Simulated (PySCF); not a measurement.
**LiH (SMILES [LiH]) at wB97X/cc-pVTZ**

What is the vertical singlet–triplet gap of LiH at wB97X/cc-pVTZ? Input form: a Python script.

The results are computed with PySCF 2.14.0.

6 further runs of the same task are left out: 3 that didn't finish, 3 set aside as unsound or not needed.

**Experimental background.**

Lithium hydride, LiH, free molecule: measured properties

For the X ¹Σ⁺ ground state, reference works give an equilibrium bond length of 1.596 Å [7], with 1.59535 Å [9] and 1.60 Å [10] as further compiled values. The harmonic wavenumber ω_e is 1405.6 cm⁻¹ [7] or 1405.7 cm⁻¹ [6], and the rotational constant B_e is 7.514 cm⁻¹ [7]. Taken with the bond length, this B_e fits ⁷LiH. A rotational constant given simply as B, 7.51 cm⁻¹ [8], matches B_e and not the slightly smaller constant of the vibrational ground level.

The compiled dipole moments are 5.884 D [11], 5.88 D [10] and −5.882 D [12]. The last follows a convention in which a positive sign would put the negative charge on lithium [12], so its minus sign means Li⁺H⁻.

Three lines of the A ¹Σ⁺ – X ¹Σ⁺ system of ⁷LiH were measured by laser-induced fluorescence in a cold supersonic beam, with lithium supplied by laser ablation [5]. From v″ = 0 to v′ = 3, R(0) lies at 805798.1 GHz and R(1) at 805702.4 GHz; from v″ = 1 to v′ = 6, R(0) lies at 797837.6 GHz [5]. The wavemeter's absolute accuracy was ±0.6 GHz, and the frequencies agree with earlier tabulated ones or, for untabulated lines, with values from Dunham coefficients [5]. Each is a transition between single rovibrational levels, to be compared with a calculated level difference and not with a vertical excitation energy.

The compiled energy for dissociation into gaseous atoms is 56 kcal/mol at 0 K [3], and the bond enthalpy at 298 K is 56.91 ± 0.01 kcal/mol [1]. The zero-point energy, about 2 kcal/mol, has to be added to the 0 K value before it is compared with a calculated well depth. The standard enthalpy of formation of the gas is 139.2 kJ/mol [15], which is consistent with the 298 K bond enthalpy.

The compiled electron affinity is 0.342 ± 0.012 eV [4]. Two further compiled values belong to the deuterated molecule, LiD: a first ionization energy of 7.7 ± 0.1 eV [13], and a quadrupole coupling eqQ at the deuteron of 0.033 ± 0.001 MHz, from molecular beam resonance [14]. The isotope shift of the ionization energy is well below the quoted uncertainty.

One compiled dissociation energy, 2.43 eV, is labelled as a room-temperature value [2]. The label is doubtful, since the figure matches the 0 K energy and falls below the 298 K enthalpy.

Sources

[1] a printed reference work, on ionic radii and diatomic bond strengths tables
[2] a printed reference work, on covalent bonding in s-state diatomic molecules
[3] a printed reference work, on heats of formation and dissociation energies
[4] a printed reference work, on electron affinities of molecules and radicals
[5] "A supersonic beam of cold lithium hydride molecules" (2006, arXiv:physics/0612163)
[6] a printed reference work, on ab initio calculations of small molecule properties
[7] a printed reference work, on spectroscopic constants of diatomic molecules
[8] a printed reference work, on rotational energy levels and spectroscopy of linear molecules
[9] a printed reference work, on spectroscopic constants of diatomic molecules
[10] a printed reference work, on bond lengths and dipole moments of small molecules
[11] a printed reference work, on electric dipole moments of small molecules
[12] a printed reference work, on semiempirical orbital calculations compared with observed diatomic molecules
[13] a printed reference work, on gas-phase ionization energies and ion formation enthalpies
[14] a printed reference work, on hyperfine interactions from molecular beam resonance spectroscopy
[15] a printed reference work, on thermodynamic formation data for lead, lithium, magnesium compounds

This is context; the session makes no direct comparison.

## (1) The structure to begin with

LiH has 2 atoms, charge 0, and is taken as a singlet. As SMILES, `[LiH]`. The bond length is the measured one.

Bond lengths: Li1–H2 1.596 Å.

## (2) A single-point energy at wB97X/cc-pVTZ

The input, geometry.xyz:

```xyz
2
HLi
Li     0.000000     0.000000     0.000000
H      0.000000     0.000000     1.595700
```

The input, calc.py:

```python
# HLi
from pyscf import gto, dft

mol = gto.M(
    atom='geometry.xyz',
    max_memory=1860,
    verbose=4,
    basis='cc-pvtz',
)

mf = dft.RKS(mol)
mf.xc = 'wb97x'
mf.conv_tol = 1e-10
mf.grids.level = 5
mf.kernel()
if not mf.converged:
    mf = mf.newton().run(mf.mo_coeff, mf.mo_occ)

e_final = mf.e_tot
print(f'total energy: {e_final:.8f} hartree')
```

Started as:

```
OMP_NUM_THREADS=1 python calc.py
```

The log of the run:

```text
PySCF version 2.14.0

[INPUT] num. atoms = 2
[INPUT] num. electrons = 4
[INPUT] charge = 0
[INPUT] spin (= nelec alpha-beta = 2S) = 0
[INPUT] symmetry False subgroup None
[INPUT] Mole.unit = angstrom
[INPUT] Symbol           X                Y                Z      unit          X                Y                Z       unit  Magmom
[INPUT]  1 Li     0.000000000000   0.000000000000   0.000000000000 AA    0.000000000000   0.000000000000   0.000000000000 Bohr   0.0
[INPUT]  2 H      0.000000000000   0.000000000000   1.595700000000 AA    0.000000000000   0.000000000000   3.015435976968 Bohr   0.0

nuclear repulsion = 0.99488101319797
number of shells = 15
number of NR pGTOs = 59
number of NR cGTOs = 44
basis = cc-pvtz
ecp = {}

******** <class 'pyscf.dft.rks.RKS'> ********
method = RKS
initial guess = minao
damping factor = 0
level_shift factor = 0
DIIS = <class 'pyscf.scf.diis.CDIIS'>
diis_start_cycle = 1
diis_space = 8
diis_damp = 0
SCF conv_tol = 1e-10
SCF conv_tol_grad = None
SCF max_cycles = 50
direct_scf = True
direct_scf_tol = 1e-13
XC library pyscf.dft.libxc version 7.0.0
    S. Lehtola, C. Steigemann, M. J.T. Oliveira, and M. A.L. Marques.,  SoftwareX 7, 1–5 (2018)
XC functionals = wb97x
radial grids:
    Treutler-Ahlrichs [JCP 102, 346 (1995); DOI:10.1063/1.469408] (M4) radial grids

becke partition: Becke, JCP 88, 2547 (1988); DOI:10.1063/1.454033
pruning grids: <function nwchem_prune>
grids dens level: 5
symmetrized grids: False
atomic radii adjust function: <function treutler_atomic_radii_adjust>
small_rho_cutoff = 0
Set gradient conv threshold to 1e-05
Initial guess from minao.
tot grids = 65120
init E= -7.860053034902
  HOMO = -0.317965324737167  LUMO = -0.045927353087464  gap/eV = 7.40253
cycle= 1 E= -8.06334390384579  delta_E= -0.203  |g|= 0.146  |ddm|= 0.72
  HOMO = -0.256400363594731  LUMO = 0.000135941255982708  gap/eV = 6.98071
cycle= 2 E= -8.07418028936486  delta_E= -0.0108  |g|= 0.0209  |ddm|= 0.225
  HOMO = -0.290365874274874  LUMO = 0.00133925095585674  gap/eV = 7.93770
cycle= 3 E= -8.07460634321341  delta_E= -0.000426  |g|= 0.00766  |ddm|= 0.0326
  HOMO = -0.288794393373126  LUMO = 0.00516926348860469  gap/eV = 7.99916
cycle= 4 E= -8.07475055699365  delta_E= -0.000144  |g|= 0.00266  |ddm|= 0.0248
  HOMO = -0.287450594646997  LUMO = 0.0069249727214622  gap/eV = 8.01037
cycle= 5 E= -8.07477232918416  delta_E= -2.18e-05  |g|= 0.000323  |ddm|= 0.0128
  HOMO = -0.287356800683479  LUMO = 0.00686349545974618  gap/eV = 8.00614
cycle= 6 E= -8.0747725420564  delta_E= -2.13e-07  |g|= 7.42e-05  |ddm|= 0.00136
  HOMO = -0.287346765977413  LUMO = 0.0068377629772316  gap/eV = 8.00517
cycle= 7 E= -8.07477254995847  delta_E= -7.9e-09  |g|= 6.8e-06  |ddm|= 0.000387
  HOMO = -0.287346752339515  LUMO = 0.00683828303863532  gap/eV = 8.00518
cycle= 8 E= -8.07477255002521  delta_E= -6.67e-11  |g|= 9.22e-07  |ddm|= 3.85e-05
  HOMO = -0.287347190448563  LUMO = 0.00683750421540097  gap/eV = 8.00517
Extra cycle  E= -8.07477255002607  delta_E= -8.63e-13  |g|= 2.83e-07  |ddm|= 4.97e-06
converged SCF energy = -8.07477255002607
total energy: -8.07477255 hartree
```

Run time: 2.1 s. Hardware: 1 thread of Arm Neoverse V1, shared host; peak memory 0.23 GiB.

## (3) The triplet

The input, run.py:

```python
from pyscf import gto, dft

mol = gto.M(
    atom='''
Li     0.000000     0.000000     0.000000
H      0.000000     0.000000     1.595700
''',
    spin=2,
    basis='cc-pvtz',
    charge=0,
    max_memory=1860,
    verbose=4,
)

myscf = dft.UKS(mol, xc='wb97x')
myscf.conv_tol = 1e-10
myscf.grids.level = 5
myscf.kernel()
if not myscf.converged:
    myscf = myscf.newton().run(myscf.mo_coeff, myscf.mo_occ)

etot = myscf.e_tot
print(f'total energy: {etot:.8f} hartree')
```

Started as:

```
OMP_NUM_THREADS=1 python run.py
```

The log of the run:

```text
PySCF version 2.14.0

[INPUT] num. atoms = 2
[INPUT] num. electrons = 4
[INPUT] charge = 0
[INPUT] spin (= nelec alpha-beta = 2S) = 2
[INPUT] symmetry False subgroup None
[INPUT] Mole.unit = angstrom
[INPUT] Symbol           X                Y                Z      unit          X                Y                Z       unit  Magmom
[INPUT]  1 Li     0.000000000000   0.000000000000   0.000000000000 AA    0.000000000000   0.000000000000   0.000000000000 Bohr   0.0
[INPUT]  2 H      0.000000000000   0.000000000000   1.595700000000 AA    0.000000000000   0.000000000000   3.015435976968 Bohr   0.0

nuclear repulsion = 0.99488101319797
number of shells = 15
number of NR pGTOs = 59
number of NR cGTOs = 44
basis = cc-pvtz
ecp = {}

******** <class 'pyscf.dft.uks.UKS'> ********
method = UKS
initial guess = minao
damping factor = 0
level_shift factor = 0
DIIS = <class 'pyscf.scf.diis.CDIIS'>
diis_start_cycle = 1
diis_space = 8
diis_damp = 0
SCF conv_tol = 1e-10
SCF conv_tol_grad = None
SCF max_cycles = 50
direct_scf = True
direct_scf_tol = 1e-13
number electrons alpha = 3  beta = 1
XC library pyscf.dft.libxc version 7.0.0
    S. Lehtola, C. Steigemann, M. J.T. Oliveira, and M. A.L. Marques.,  SoftwareX 7, 1–5 (2018)
XC functionals = wb97x
radial grids:
    Treutler-Ahlrichs [JCP 102, 346 (1995); DOI:10.1063/1.469408] (M4) radial grids

becke partition: Becke, JCP 88, 2547 (1988); DOI:10.1063/1.454033
pruning grids: <function nwchem_prune>
grids dens level: 5
symmetrized grids: False
atomic radii adjust function: <function treutler_atomic_radii_adjust>
small_rho_cutoff = 0
Set gradient conv threshold to 1e-05
tot grids = 65120
init E= -7.860053034902
[... the frontier-level lines of each cycle are left out ...]


cycle= 1 E= -7.93643741274076  delta_E= -0.0764  |g|= 0.0876  |ddm|= 0.826
cycle= 2 E= -7.94779523651192  delta_E= -0.0114  |g|= 0.0225  |ddm|= 0.273
cycle= 3 E= -7.94900662818147  delta_E= -0.00121  |g|= 0.00526  |ddm|= 0.136
cycle= 4 E= -7.94913588285818  delta_E= -0.000129  |g|= 0.00202  |ddm|= 0.055
cycle= 5 E= -7.94915706768299  delta_E= -2.12e-05  |g|= 0.00029  |ddm|= 0.0289
cycle= 6 E= -7.949157417129  delta_E= -3.49e-07  |g|= 6.22e-05  |ddm|= 0.00333
cycle= 7 E= -7.94915744026208  delta_E= -2.31e-08  |g|= 2.6e-05  |ddm|= 0.000456
cycle= 8 E= -7.94915744568929  delta_E= -5.43e-09  |g|= 7.35e-06  |ddm|= 0.000263
cycle= 9 E= -7.94915744605848  delta_E= -3.69e-10  |g|= 1.08e-06  |ddm|= 7.69e-05
cycle= 10 E= -7.94915744606324  delta_E= -4.76e-12  |g|= 2.15e-07  |ddm|= 2.08e-05
Extra cycle  E= -7.94915744606344  delta_E= -2.01e-13  |g|= 1.08e-07  |ddm|= 2.52e-06
converged SCF energy = -7.94915744606344  <S^2> = 2.0000297  2S+1 = 3.0000198
total energy: -7.94915745 hartree
```

Wall time 3.6 s (1 thread of Arm Neoverse V1, shared host); peak memory 0.24 GiB.

## (4) Summary of results

Level: wB97X/cc-pVTZ.

| quantity | value |
| --- | --- |
| singlet: total energy | -8.07477 Eh |
| singlet: dipole moment | 5.90 D |
| singlet: HOMO energy | -7.82 eV |
| singlet: LUMO energy | 0.19 eV |
| singlet: HOMO–LUMO gap | 8.01 eV |
| triplet: total energy | -7.94916 Eh |
| triplet: dipole moment | 4.54 D |
| triplet: HOMO energy (highest over α and β) | -4.68 eV |
| triplet: LUMO energy (lowest over α and β) | 0.44 eV |
| triplet: ⟨S²⟩ | 2.000 |
| vertical energy of the triplet above the singlet | 3.418 eV |

At this shape the triplet lies 3.42 eV (330 kJ/mol) above the singlet.
